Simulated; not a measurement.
**doublet C4H4O+: levels of theory compared**

We compute a comparison of 6 runs (UHF/3-21G, UB3LYP/6-31G*, U-r2SCAN/def2-SVP, U-revPBE/def2-SVP, U-wB97M-V/def2-SVP, UHSE06/def2-SVP) of doublet C4H4O+. 

Program for the calculation: unnamed code.

40 further runs of the same task are left out: 40 set aside as unsound or not needed.

**What is known from experiment.**

Furan is a planar aromatic ring of four carbon atoms and one oxygen, with C₂ᵥ symmetry. The atoms are numbered from oxygen, so that C2 and C5 are the α carbons and C3 and C4 the β carbons.

A compiled substitution structure from microwave spectroscopy has C–O bonds of 1.362 Å, C2–C3 bonds of 1.361 Å, a C3–C4 bond of 1.431 Å and a C–O–C angle of 106.6° [6]. Substitution lengths contain residual vibrational effects and can differ from equilibrium ones by a few thousandths of an ångström. The C3–C4 bond is clearly the longest in the ring, but the 0.001 Å between C–O and C2–C3 does not settle their order at equilibrium. The electric dipole moment is given in a reference work as 0.66 D [5].

The first ionisation energy is listed in reference works as 8.88 eV [2] and 8.883 eV [3], which are the same to within rounding. A compiled O 1s binding energy from X-ray photoelectron spectroscopy is 539.4 ± 0.2 eV [4].

At the carbon K-edge, the static X-ray absorption spectrum of un-pumped furan gas, taken in transmission with an attosecond high-harmonic source, has a double peak at about 285.6 and 286.5 eV [7]. The two peaks are assigned to C 1s → π* transitions of the two inequivalent kinds of carbon [7]. They are excitation energies, to be compared with core-excited states and not with C 1s ionisation energies. Their separation is about 0.9 eV.

Positrons bind to the molecule with an energy of 52 ± 5 meV, derived from the shift of the C–H stretch resonance in the energy-resolved annihilation spectrum of the gas [1].

Sources

[1] "Positron annihilation and binding in aromatic and other ring molecules" (2023, arXiv:2312.02779)
[2] a printed reference work, on atmospheric pressure photoionization in mass spectrometry
[3] a printed reference work, on ionisation energies and formation enthalpies of molecules
[4] a printed reference work, on core-level binding energies of small gas molecules
[5] a printed reference work, on electric dipole moments of carbon-containing molecules
[6] a printed reference work, on microwave structures of aromatic five-membered ring molecules
[7] "Non-Adiabatic Electronic and Vibrational Ring-Opening Dynamics resolved with Attosecond Core-Level Spectroscopy" (2022, arXiv:2209.04330)

The runs below aren't set against these values.

## (1) The system as given

C4H4O+ has 9 atoms, charge +1, and is taken as a doublet. SMILES of the parent species: `c1ccoc1`. The coordinates come from a PBE0-D4/def2-TZVP relaxation. That shape belongs to the parent species and isn't relaxed for this state.

Bond lengths: C1–C2 1.427 Å, C2–C3 1.353 Å, C3–O4 1.351 Å, C1–C5 1.353 Å, O4–C5 1.351 Å, C1–H6 1.078 Å, C2–H7 1.078 Å, C3–H8 1.077 Å, C5–H9 1.077 Å. Some angles: C1–C2–C3 106.0°, C2–C1–C5 106.0°, C2–C3–O4 110.5°, C3–O4–C5 107.0°, C1–C5–O4 110.5°, C1–C2–H7 127.6°, C3–C2–H7 126.5°, C2–C1–H6 127.6°, C5–C1–H6 126.5°, C2–C3–H8 133.4°.

## (2) A single-point energy at UHF/3-21G (run 1)

The input, molecule.yaml:

```yaml
crystal:
  periodic: [false, false, false]
  atoms:
    - {symbol: C, position_ang: [0.281100, 0.977400, -0.084000]}
    - {symbol: C, position_ang: [0.817600, -0.248800, -0.579600]}
    - {symbol: C, position_ang: [-0.000500, -1.224800, -0.122600]}
    - {symbol: O, position_ang: [-1.001000, -0.697400, 0.616400]}
    - {symbol: C, position_ang: [-0.817300, 0.641100, 0.630900]}
    - {symbol: H, position_ang: [0.663600, 1.973100, -0.240900]}
    - {symbol: H, position_ang: [1.694300, -0.382300, -1.192800]}
    - {symbol: H, position_ang: [-0.006600, -2.296600, -0.230700]}
    - {symbol: H, position_ang: [-1.542600, 1.212000, 1.186300]}
basis:
  gaussian: {orbitals: 3-21G.json}
total_charge: 1
magnetization: {spin_polarized: true, initial_magnetization: 1}
hamiltonian: {xc: hf}
accuracy: high
output: {orbitals: {seedname: orbitals}}
```

The basis set 3-21G is read from a file made from the Basis Set Exchange's data (not shown).

Run with:

```
$ dft run molecule.yaml --threads 1 --pin off --max-ram 3480MiB --events-out events.jsonl --progress --plain --runs-dir runs
```

The program printed:

```text
Warning: RAYON_NUM_THREADS=1 ignored (pool sized by the plan → 1); use --threads N
Functional definition: HF
  name "HF"
  exchange = exact_x
  correlation = 0
1264 factors; integrals over basis functions are off by at most 3.5e-9 eV
mean field evaluation 1: about -6175.4751 eV, gradient 2.3e1 eV
mean field evaluation 2: about -6175.9722 eV, gradient 2.3e1 eV
mean field evaluation 4: about -6178.4686 eV, gradient 2.9e0 eV
mean field evaluation 8: about -6178.5597 eV, gradient 2.4e-1 eV
mean field evaluation 16: about -6178.5611 eV, gradient 9.7e-9 eV
mean field evaluation 32: about -6177.1867 eV, gradient 5.3e0 eV
mean field -6178.56111525 eV, -227.0579330061 hartree, gradient 2.2e-8 eV, S^2 0.795585; 0 other end points of the search recorded, 0 dependent functions left out
reference -6178.56111525 eV, -227.0579330061 hartree; 18, 17 occupied and 35, 36 virtual orbitals, 1264 factors
Total energy: -6178.56111525 eV, -227.0579330061 hartree
```

Run time: 1.4 s. Hardware: 1 thread of Arm Neoverse V2, shared host; peak memory 0.14 GiB.

## (3) The energy at UB3LYP/6-31G(d) (Cartesian functions) (run 2)

molecule.yaml: that of step 2 with these lines changed.

```diff
@@ -1 +1,4 @@
+basis:
+  gaussian:
+    orbitals: "6-31G*"
 crystal:
@@ -12,7 +15,8 @@
     - {symbol: H, position_ang: [-1.542600, 1.212000, 1.186300]}
-basis:
-  gaussian: {orbitals: 3-21G.json}
 total_charge: 1
-magnetization: {spin_polarized: true, initial_magnetization: 1}
-hamiltonian: {xc: hf}
+magnetization:
+  spin_polarized: true
+  initial_magnetization: 1
+hamiltonian:
+  xc: {name: B3LYP}
 accuracy: high
```

Run with:

```
$ dft run molecule.yaml --threads 1 --pin off --max-ram 3480MiB --events-out events.jsonl --progress --plain --runs-dir runs
```

The program printed:

```text
Warning: RAYON_NUM_THREADS=1 ignored (pool sized by the plan → 1); use --threads N
Functional definition: B3LYP
  name "B3LYP"
  parameter a0 = 0.2
  parameter ax = 0.72
  parameter ac = 0.81
  exchange = (1 - a0 - ax)*slater_x + ax*b88_x + a0*exact_x
  correlation = (1 - ac)*vwn_rpa_c + ac*lyp_c
1935 factors; integrals over basis functions are off by at most 2.8e-9 eV
mean field evaluation 1: about -6242.8082 eV, gradient 4.2e1 eV
mean field evaluation 2: about -6240.6455 eV, gradient 5.0e1 eV
mean field evaluation 4: about -6250.3045 eV, gradient 2.7e0 eV
mean field evaluation 8: about -6250.4744 eV, gradient 2.4e-1 eV
mean field evaluation 16: about -6250.4749 eV, gradient 1.2e-4 eV
mean field -6250.47491200 eV, -229.7007162921 hartree, gradient 4.6e-8 eV, S^2 0.759361; 0 other end points of the search recorded, 0 dependent functions left out
reference -6250.47494365 eV, -229.7007174550 hartree; 18, 17 occupied and 65, 66 virtual orbitals, 1935 factors
Total energy: -6250.47494365 eV, -229.7007174550 hartree
```

Wall time 12 s (1 thread of Arm Neoverse V2, shared host); peak memory 0.36 GiB.

Runs 3 to 4 aren't shown in full; the table further down has their settings and results.

## (4) The energy at U-wB97M-V/def2-SVP (run 5)

The input, run.yaml:

```yaml
crystal:
  periodic: [false, false, false]
  atoms:
    - symbol: C
      position_ang: [0.281100, 0.977400, -0.084000]
    - symbol: C
      position_ang: [0.817600, -0.248800, -0.579600]
    - symbol: C
      position_ang: [-0.000500, -1.224800, -0.122600]
    - symbol: O
      position_ang: [-1.001000, -0.697400, 0.616400]
    - symbol: C
      position_ang: [-0.817300, 0.641100, 0.630900]
    - symbol: H
      position_ang: [0.663600, 1.973100, -0.240900]
    - symbol: H
      position_ang: [1.694300, -0.382300, -1.192800]
    - symbol: H
      position_ang: [-0.006600, -2.296600, -0.230700]
    - symbol: H
      position_ang: [-1.542600, 1.212000, 1.186300]
basis:
  gaussian:
    orbitals: def2-SVP
total_charge: 1
magnetization:
  spin_polarized: true
  initial_magnetization: 1
hamiltonian:
  xc: {name: wB97M-V}
accuracy: high
output: {orbitals: {seedname: orbitals}}
```

Run with:

```
$ dft run run.yaml --threads 1 --pin off --max-ram 3480MiB --events-out events.jsonl --progress --plain --runs-dir runs
```

The program printed, shortened:

```text
Warning: RAYON_NUM_THREADS=1 ignored (pool sized by the plan → 1); use --threads N
Functional definition: wB97M-V
  name "wB97M-V"
[...]
  gx(w, u) = 1 - cx + cx01*u + cx10*w
  gss(w, u) = css00 + css04*u^4 + css10*w + css20*w^2 + css43*w^4*u^3
  gos(w, u) = cos00 + cos10*w + (cos20 + cos21*u)*w^2 + (cos60 + cos61*u)*w^6
[...]
      + integral(e_c_pw_mod_opposite_spin*gos(b97_w_opposite, b97_u_opposite)) + vv10(b, c)
2169 factors; integrals over basis functions are off by at most 3.3e-9 eV
324 factors; integrals over basis functions are off by at most 2.0e-9 eV
[...]
mean field -6243.26384952 eV, -229.4357146337 hartree, gradient 9.4e-8 eV, S^2 0.761425; 2 other end points of the search recorded, 0 dependent functions left out
reference -6243.26385321 eV, -229.4357147691 hartree; 18, 17 occupied and 72, 73 virtual orbitals, 2169 factors
Total energy: -6243.26385321 eV, -229.4357147691 hartree
```

Wall time 96 s (1 thread of Arm Neoverse V2, shared host); peak memory 0.96 GiB.

## (5) A single-point energy at UHSE06/def2-SVP (run 6)

The input, input.yaml:

```yaml
crystal:
  periodic: [false, false, false]
  atoms:
    - {symbol: C, position_ang: [0.281100, 0.977400, -0.084000]}
    - {symbol: C, position_ang: [0.817600, -0.248800, -0.579600]}
    - {symbol: C, position_ang: [-0.000500, -1.224800, -0.122600]}
    - {symbol: O, position_ang: [-1.001000, -0.697400, 0.616400]}
    - {symbol: C, position_ang: [-0.817300, 0.641100, 0.630900]}
    - {symbol: H, position_ang: [0.663600, 1.973100, -0.240900]}
    - {symbol: H, position_ang: [1.694300, -0.382300, -1.192800]}
    - {symbol: H, position_ang: [-0.006600, -2.296600, -0.230700]}
    - {symbol: H, position_ang: [-1.542600, 1.212000, 1.186300]}
basis:
  gaussian:
    orbitals: def2-SVP
total_charge: 1
magnetization:
  spin_polarized: true
  initial_magnetization: 1
hamiltonian:
  xc: hse06
accuracy: high
output: {orbitals: {seedname: orbitals}}
```

Run with:

```
$ dft run input.yaml --threads 1 --pin off --max-ram 3480MiB --events-out events.jsonl --progress --plain --runs-dir runs
```

The program printed:

```text
Warning: RAYON_NUM_THREADS=1 ignored (pool sized by the plan → 1); use --threads N
Functional definition: HSE06
  name "HSE06"
  parameter a = 0.25
  parameter omega = 0.11/bohr
  exchange = pbe_x - a*pbe_x_sr(omega) + a*exact_x_sr(omega)
  correlation = pbe_c
2169 factors; integrals over basis functions are off by at most 3.3e-9 eV
95 factors; integrals over basis functions are off by at most 1.4e-9 eV
mean field evaluation 1: about -6230.8669 eV, gradient 3.9e1 eV
mean field evaluation 2: about -6230.1109 eV, gradient 4.4e1 eV
mean field evaluation 4: about -6237.9466 eV, gradient 2.8e0 eV
mean field evaluation 8: about -6238.2638 eV, gradient 2.0e-1 eV
mean field evaluation 16: about -6238.2642 eV, gradient 1.8e-4 eV
mean field -6238.26415680 eV, -229.2519793150 hartree, gradient 6.3e-8 eV, S^2 0.762107; 0 other end points of the search recorded, 0 dependent functions left out
reference -6238.26415973 eV, -229.2519794227 hartree; 18, 17 occupied and 72, 73 virtual orbitals, 2169 factors
Total energy: -6238.26415973 eV, -229.2519794227 hartree
```

Wall time 12 s (1 thread of Arm Neoverse V2, shared host); peak memory 0.42 GiB.

## (6) Overview of the runs

| run | level | Cartesian functions | energy (Eh) | HOMO energy (eV) | LUMO energy (eV) | ⟨S²⟩ | wall time |
| --- | --- | --- | --- | --- | --- | --- | --- |
| 1 | UHF/3-21G | no | -227.057933 | -17.42 | -7.00 | 0.796 | 1.4 s |
| 2 | UB3LYP/6-31G* (Cartesian functions) | yes | -229.700717 | -14.23 | -11.26 | 0.759 | 12 s |
| 3 | U-r2SCAN/def2-SVP | no | -229.396102 | -13.96 | -11.94 | 0.765 | 20 s |
| 4 | U-revPBE/def2-SVP | no | -229.467904 | -13.51 | -12.20 | 0.757 | 9.9 s |
| 5 | U-wB97M-V/def2-SVP | no | -229.435715 | -16.78 | -9.10 | 0.761 | 96 s |
| 6 | UHSE06/def2-SVP | no | -229.251979 | -14.37 | -11.62 | 0.762 | 12 s |

## (7) Results

| quantity | value |
| --- | --- |
| run 6: total energy | -229.25198 Eh |
| run 6: HOMO energy (highest over α and β) | -14.37 eV |
| run 6: LUMO energy (lowest over α and β) | -11.62 eV |
| run 6: ⟨S²⟩ | 0.762 |

What this shows: Totals of different functionals can't be ranked against each other. All runs together took 2.5 min, the longest 96 s.
